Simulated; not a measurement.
# CdS (P6_3mc): from the first guess to the electronic structure, part 2 of 4

Aim: bring CdS (P6_3mc) to zero pressure, then compute its bands, density of states and charges.

DFT r²SCAN, scalar-relativistic, plane waves, PAW (the target; the first runs use scalar-relativistic PBE). Earlier steps stand in the parts before.

### 3 First run at r²SCAN

input.yaml reads:

```yaml
crystal:
  lattice:
    - [4.2012536652, 0.0, 0.0]
    - [-2.1006268326, 3.6383924018, 0.0]
    - [0.0, 0.0, 6.8220043237]
  atoms:
    - { symbol: Cd, position: [0.3333333333, 0.6666666667, 0.0035168867] }
    - { symbol: Cd, position: [0.6666666667, 0.3333333333, 0.5035168867] }
    - { symbol: S, position: [0.3333333333, 0.6666666667, 0.3814831133] }
    - { symbol: S, position: [0.6666666667, 0.3333333333, 0.8814831133] }
basis:
  ecutwfc: 500
  ecutrho_ratio: 4
kpoints:
  mp_grid: { grid: [6, 6, 4] }
hamiltonian:
  xc: r2scan
scf:
  occupations: { method: gaussian, width: 0.05 }
output:
  forces: true
  stress: true
  eigenvalues: true
relax:
  f_tol: 0.02
  max_steps: 40
  cell: { stress_tol: 0.2, fix: [volume] }
```

On the command line:

```
$ dft run input.yaml --threads 4 --pin off --max-ram 7168MiB --backend cpu --events-out ev --progress --plain --runs-dir out
```

The log of the run:

```text
Warning: RAYON_NUM_THREADS=4 ignored (pool sized by the plan → 4); use --threads N
Engine: dft, x86_64-unknown-linux-gnu
Pseudopotentials: kind: paw
Pseudopotential: Cd, paw, valence charge 20, recommended cutoff 500 eV (meta_gga), Cd.paw
Pseudopotential: S, paw, valence charge 6, recommended cutoff 500 eV (meta_gga), S.paw
Functional definition: r2SCAN
  parameter k0 = 0.174
  parameter k1 = 0.065
  parameter a1 = 4.9479
  exchange = r2scan_x(k0 = k0, k1 = k1, a1 = a1)
  correlation = r2scan_c
Crystal: 4 atoms, lattice volume = 104.280 Å³
Basis set: ecut = 500 eV, 2647 PW (Γ), exchange–correlation on 128×128×200 points (64 copies of the dense FFT grid, shifted against one another)
Bands: 32, of which v1, the nominal top of the filled ones, is band 26 counted from 1 (25 counted from 0)
Symmetry: 12 space group operations
Space group: P63mc (ITA 186), of the structure as read, at distance tolerance 4.7e-5 Å
k-points: 21 of 144 (time reversal used)
Non-local potential: Cd, projectors of the file, l = 0: 3, l = 1: 2, l = 2: 2, l = 3: 1
Non-local potential: S, projectors of the file, l = 0: 2, l = 1: 2, l = 2: 2
PAW form: soft (Blöchl's): semilocal exchange-correlation on the pseudo side does not see the compensation charge
PAW frozen core: Cd, regenerated for the run's functional (the file was generated under x = pbe(κ = 0.804, μ = 0.2195149727645171), c = pbe(β = 0.06672455060314922))
PAW frozen core: S, regenerated for the run's functional (the file was generated under x = pbe(κ = 0.804, μ = 0.2195149727645171), c = pbe(β = 0.06672455060314922))
PAW one-centre angular grid: Cd, 590 points (default); XC on 160 Gauss nodes
PAW one-centre angular grid: S, 302 points (default); XC on 160 Gauss nodes
Initial density: superposition of atomic densities (neutral atoms: chi_scale 0, normalization atom), corrected by the library's trained network
Initial wavefunctions: pseudopotential atomic-orbital guess
Functional: x = r2scan, c = r2scan; τ floored in thin density (d = 2e-4 eV/Å³)
SCF iter   1: F=—  HF=-18351.195978 eV  |F-HF|=—  |Δ(HF+E_count)|=         —  Δρ=5.90e-3  dr2=1.90e-2  dr2_τ=3.13e-2  ethr=1.77e-3  ⟨swp⟩=6.4  Hψ=2729  notcnv=0
preconditioner: auto → Resta (q_TF=auto, 2.430 Å⁻¹)  ε∞=4.2  [insulator: Δε(μ)=1.545 eV  Ē_g=12.165 eV  σ=0.050 eV  W_gap=1.00  n_scr=22 (ndim 8)  ℏωp=21.8 eV  f_vac=0.141  D(μ)=0.00/eV (n_scr^D=0)  ε∞_Penn≈4.2]
SCF iter   2: F=—  HF=-18351.215101 eV  |F-HF|=—  |Δ(HF+E_count)|=   1.91e-2  Δρ=3.34e-3  dr2=5.09e-3  dr2_τ=9.43e-4  ethr=3.65e-5  ⟨swp⟩=2.9  Hψ=1454  notcnv=0  defer=36
SCF iter   3: F=—  HF=-18351.217223 eV  |F-HF|=—  |Δ(HF+E_count)|=   2.12e-3  Δρ=6.85e-4  dr2=3.70e-4  dr2_τ=1.94e-5  ethr=9.79e-6  ⟨swp⟩=1.2  Hψ=641  notcnv=0  defer=36
SCF iter   4: F=—  HF=-18351.217384 eV  |F-HF|=—  |Δ(HF+E_count)|=   1.61e-4  Δρ=1.42e-4  dr2=2.27e-5  dr2_τ=1.22e-6  ethr=7.12e-7  ⟨swp⟩=2.8  Hψ=1158  notcnv=0  defer=36
SCF iter   5: F=—  HF=-18351.217392 eV  |F-HF|=—  |Δ(HF+E_count)|=   8.09e-6  Δρ=4.68e-5  dr2=2.40e-6  dr2_τ=8.29e-8  ethr=4.36e-8  ⟨swp⟩=2.0  Hψ=972  notcnv=0  defer=36
SCF iter   6: F=—  HF=-18351.217394 eV  |F-HF|=—  |Δ(HF+E_count)|=   1.54e-6  Δρ=8.41e-6  dr2=1.11e-7  dr2_τ=4.84e-9  ethr=4.62e-9  ⟨swp⟩=2.5  Hψ=1067  notcnv=0  defer=36
SCF iter   7: F=-18351.217394 eV  HF=-18351.217394 eV  |F-HF|=2.32e-9  |Δ(HF+E_count)|=   6.81e-8  Δρ=1.92e-6  dr2=4.37e-9  dr2_τ=6.59e-10  ethr=1.92e-10  ⟨swp⟩=8.5  Hψ=2920  notcnv=0
SCF 1 converged in 7 iterations: F = -18351.217394 eV  dr2 = 4.37e-9
relax step   1: F+E_penalty+E_count = -18351.21739388 eV  Δ(F+E_penalty+E_count) = +0.000e0 eV  max|allowed force component| = 2.371e-2 eV/Å  Δτ_max = 0.0000 Å  P = -1.480 GPa  Ω = 104.280 Å³  fix = [volume]  reactions: volume -1.480 GPa  (7 SCF iters, dr2 threshold 1.00e-7 eV, accepted)
Initial density: handed on by an earlier stage of this run
Initial wavefunctions: those handed on with the density
iter 1 solved again at ethr=4.67e-8 eV; its pass at ethr=3.10e-3 eV (dr2=2.43e-5 eV) is discarded
SCF iter   1: F=—  HF=-18351.217095 eV  |F-HF|=—  |Δ(HF+E_count)|=         —  Δρ=1.93e-4  dr2=2.85e-5  dr2_τ=8.30e-4  ethr=4.67e-8  ⟨swp⟩=2.5  Hψ=2887  notcnv=0
preconditioner: auto → Resta (q_TF=auto, 2.430 Å⁻¹)  ε∞=4.2  [insulator: Δε(μ)=1.570 eV  Ē_g=12.115 eV  σ=0.050 eV  W_gap=1.00  n_scr=22 (ndim 8)  ℏωp=21.8 eV  f_vac=0.140  D(μ)=0.00/eV (n_scr^D=0)  ε∞_Penn≈4.2]
SCF iter   2: F=—  HF=-18351.217510 eV  |F-HF|=—  |Δ(HF+E_count)|=   4.16e-4  Δρ=6.94e-5  dr2=2.60e-6  dr2_τ=6.50e-7  ethr=4.67e-8  ⟨swp⟩=2.3  Hψ=1225  notcnv=0
SCF iter   3: F=—  HF=-18351.217511 eV  |F-HF|=—  |Δ(HF+E_count)|=   4.16e-7  Δρ=3.57e-5  dr2=8.29e-7  dr2_τ=8.76e-8  ethr=4.99e-9  ⟨swp⟩=2.0  Hψ=1190  notcnv=0
SCF iter   4: F=—  HF=-18351.217511 eV  |F-HF|=—  |Δ(HF+E_count)|=   3.64e-7  Δρ=7.40e-6  dr2=7.87e-8  dr2_τ=2.52e-9  ethr=1.59e-9  ⟨swp⟩=2.7  Hψ=1225  notcnv=0
SCF iter   5: F=-18351.217511 eV  HF=-18351.217511 eV  |F-HF|=1.27e-9  |Δ(HF+E_count)|=   2.68e-8  Δρ=2.72e-6  dr2=6.68e-9  dr2_τ=1.20e-10  ethr=6.76e-11  ⟨swp⟩=4.4  Hψ=2348  notcnv=0
SCF 2 converged in 5 iterations: F = -18351.217511 eV  dr2 = 6.68e-9
relax step   2: F+E_penalty+E_count = -18351.21751108 eV  Δ(F+E_penalty+E_count) = -1.172e-4 eV  max|allowed force component| = 9.049e-3 eV/Å  Δτ_max = 0.0017 Å  P = -1.481 GPa  Ω = 104.280 Å³  energy of the carried Pulay correction = -1.529e-17 eV  fix = [volume]  reactions: volume -1.481 GPa  (5 SCF iters, dr2 threshold 3.51e-8 eV, accepted)
Initial wavefunctions: pseudopotential atomic-orbital guess (no wavefunctions were taken with the density)
iter 1 solved again at ethr=8.99e-8 eV; its pass at ethr=3.10e-3 eV (dr2=4.67e-5 eV) is discarded
SCF iter   1: F=—  HF=-18351.217500 eV  |F-HF|=—  |Δ(HF+E_count)|=         —  Δρ=2.76e-6  dr2=6.76e-9  dr2_τ=1.39e-10  ethr=8.99e-8  ⟨swp⟩=3.0  Hψ=4484  notcnv=0
eigensolver tolerance schedule: the retry pair's looser diagonalisation over-reported the residual by 6916.04 of it (diagonalisation noise at 0.25 of the residual, at the tolerance the schedule requests for it); recorded, not acted on — ethr = c·dr2/N_el stays at c = 1.0e-1
SCF iter   2: F=—  HF=-18351.217511 eV  |F-HF|=—  |Δ(HF+E_count)|=   1.09e-5  Δρ=1.62e-6  dr2=3.02e-9  dr2_τ=9.81e-11  ethr=1.30e-11  ⟨swp⟩=3.0  Hψ=1287  notcnv=0
SCF iter   3: F=-18351.217511 eV  HF=-18351.217511 eV  |F-HF|=1.75e-10  |Δ(HF+E_count)|=   1.33e-9  Δρ=8.24e-7  dr2=5.81e-10  dr2_τ=4.30e-11  ethr=1.23e-12  ⟨swp⟩=4.0  Hψ=2881  notcnv=0
SCF 3 converged in 3 iterations: F = -18351.217511 eV  dr2 = 5.81e-10
relax step   3: F+E_penalty+E_count = -18351.21751108 eV  Δ(F+E_penalty+E_count) = -3.965e-10 eV  max|allowed force component| = 9.040e-3 eV/Å  Δτ_max = 0.0000 Å  P = -1.481 GPa  Ω = 104.280 Å³  fix = [volume]  reactions: volume -1.481 GPa  stress off target by 2.72e-2 GPa on what of the cell is left free  SCF on the basis re-selected at this cell (its energy is not comparable with the rows above)  (3 SCF iters)
basis re-selected at this cell: Δ(F+E_penalty+E_count) = -3.965e-10 eV, ΔP = +0.000 GPa vs the last step (what re-selecting the basis moved, of the pressure what is left beyond the Pulay correction that the steps carried, after the strain that the cell walked since its last selection, with what the two solves' SCF thresholds leave and, on support functions, any second-order correction that the steps lacked; it is no measure of the basis error at this ecutwfc). This SCF's stress stands 2.72e-2 GPa from its target on what of the cell is left free (relax.cell.stress_tol is 2.00e-1 GPa) and its largest allowed force component is 9.04e-3 eV/Å (relax.f_tol is 2.00e-2 eV/Å): within both
SCF converged after 3 iterations
Free energy (F): -18351.217511 eV
Harris-Foulkes:  -18351.217511 eV  (|F-HF|=1.75e-10)
Internal energy: -18351.217511 eV  (E = F + TS)
E sigma→0 (E₀):  -18351.217511 eV
Fermi energy:    6.741122 eV
--- Per-component energies (eV) ---
  E_band       = -1097.194747
  E_kinetic    = 1222.188248
  E_local      = -8186.132186  (includes V_loc(G=0)·N_el)
  E_nonlocal   = 126.420531
  E_hartree    = 3755.030545
  E_xc         = -519.095571
  E_vxc        = -679.260033  (∫ρ·V_xc dr)
  E_paw        = -9432.079228  (= ΣΔE_a)
  E_vpaw       = -1133.895027  (= ΣTr[D̂ρ^β])
  E_aug_tail   = 0.000013  (compensation charges beyond the density's cutoff)
  E_vtau       = 43.424753  (kinetic-family band-sum trace: ∫τ·v_τ [+ j·A + Jᵃ·Aᵃ] dr)
  E_ewald      = -5316.200790
  E_core_change = -1.349075  (= ΣΔE_core)
  E_smearing   = -0.000000  (= −TS)
  E_closure    = -0.000000  (closes the sum)
  Σ components = -18351.217511   (vs F -18351.217511, Δ=0.00e0)
--- Forces (eV/Å), atoms counted from 1 ---
  atom   1  Cd    -0.00000000     0.00000000     0.00903997
  atom   2  Cd    -0.00000000    -0.00000000     0.00903997
  atom   3  S      0.00000000     0.00000000    -0.00904000
  atom   4  S      0.00000000    -0.00000000    -0.00904000
  max |Σ_I F_I| component: 5.95e-8 eV/Å
--- Stress (GPa, compression-positive) ---
       -1.467827       0.000000      -0.000000
       -0.000000      -1.467827       0.000000
        0.000000       0.000000      -1.508606
  P = ⅓ Tr σ = -1.4814 GPa (-14.814 kbar)
--- Band table (eV; the first three rows and the last of 21) ---
  k-point 0: bands = ["-98.0349", "-98.0349", "-58.1987", "-58.1982", "-58.1979", "-58.1979", "-58.1978", "-58.1978", "-6.6056", "-6.2149", "-1.8513", "-1.8499", "-1.8499", "-1.7712", "-1.7712", "-1.4649", "-1.4649", "-1.3857", "-1.3857", "-1.0651", "1.8376", "5.2530", "5.2530", "5.9247", "5.9557", "5.9557", "7.5254", "9.1356", "12.9396", "12.9396", "13.2762", "13.9434"]
  k-point 1: bands = ["-98.0349", "-98.0349", "-58.1986", "-58.1983", "-58.1979", "-58.1979", "-58.1978", "-58.1978", "-6.5469", "-6.2699", "-1.8411", "-1.8411", "-1.8023", "-1.7856", "-1.7856", "-1.4510", "-1.4510", "-1.3949", "-1.3949", "-1.2922", "2.3961", "5.0085", "5.3509", "5.3509", "5.8474", "5.8474", "8.3553", "9.2080", "12.7492", "12.9996", "12.9996", "13.3557"]
  k-point 2: bands = ["-98.0349", "-98.0349", "-58.1984", "-58.1984", "-58.1978", "-58.1978", "-58.1978", "-58.1978", "-6.4066", "-6.4066", "-1.8161", "-1.8161", "-1.8161", "-1.8161", "-1.6220", "-1.6220", "-1.4206", "-1.4206", "-1.4206", "-1.4206", "3.6235", "3.6235", "5.5940", "5.5940", "5.5940", "5.5940", "9.1577", "9.1577", "12.5263", "12.5263", "13.2662", "13.2662"]
  k-point 20: bands = ["-98.0349", "-98.0349", "-58.1985", "-58.1985", "-58.1981", "-58.1981", "-58.1981", "-58.1981", "-6.1249", "-6.1249", "-1.6749", "-1.6749", "-1.6607", "-1.6607", "-1.4578", "-1.4578", "-1.4493", "-1.4493", "-0.9309", "-0.9309", "2.1556", "2.1556", "3.6692", "3.6692", "4.9247", "4.9247", "10.7566", "10.7566", "12.3715", "12.3715", "12.8258", "12.8258"]
--- Relaxed structure (2 steps of the walk, 2 accepted, 1 SCFs on fresh bases) ---
  F+E_penalty+E_count = -18351.21751108 eV   max|allowed force component| = 9.040e-3 eV/Å   (the final SCF, on the basis selected at the relaxed cell)
  cell:  # Å, volume = 104.2799 Å³
    - [4.201452599889366, -3.6808569790493435e-21, 3.680856979050948e-21]
    - [-2.100726299944683, 3.6385646843003676, -1.840428489525375e-21]
    - [5.976983116736204e-21, 1.8609201566331203e-34, 6.8213583084604466]
  atoms:
    - { symbol: Cd, position: [0.3333333333333332, 0.6666666666666664, 0.0037656925178727904] }
    - { symbol: Cd, position: [0.6666666666666666, 0.3333333333333332, 0.5037656925178728] }
    - { symbol: S, position: [0.3333333333333332, 0.6666666666666664, 0.3812343074821271] }
    - { symbol: S, position: [0.6666666666666666, 0.3333333333333332, 0.8812343074821269] }
```

Wall time 6.4 s (4 threads of Intel Xeon Platinum 8488C (Sapphire Rapids), shared host); peak memory 0.65 GiB.

Step by step:

| step | energy from step 1 (meV/atom) | largest force component (eV/Å) | pressure (GPa) | volume (Å³/atom) |
| --- | --- | --- | --- | --- |
| 1 | 0.0 | 0.024 | -1.48 | 26.070 |
| 2 | 0.0 | 0.009 | -1.48 | 26.070 |
| 3 | 0.0 | 0.009 | -1.48 | 26.070 |

Step 1 is the start. Step 3 repeats the geometry before it on a plane-wave basis chosen anew for the final cell, which leaves the energy as it was. The run keeps the 12 symmetry operations that it found, so it can't reach a distortion that breaks them.

In short: volume 26.070 Å³/atom, pressure -1.48 GPa, mesh gap 1.57 eV.

(Continued in part 3 of 4.)
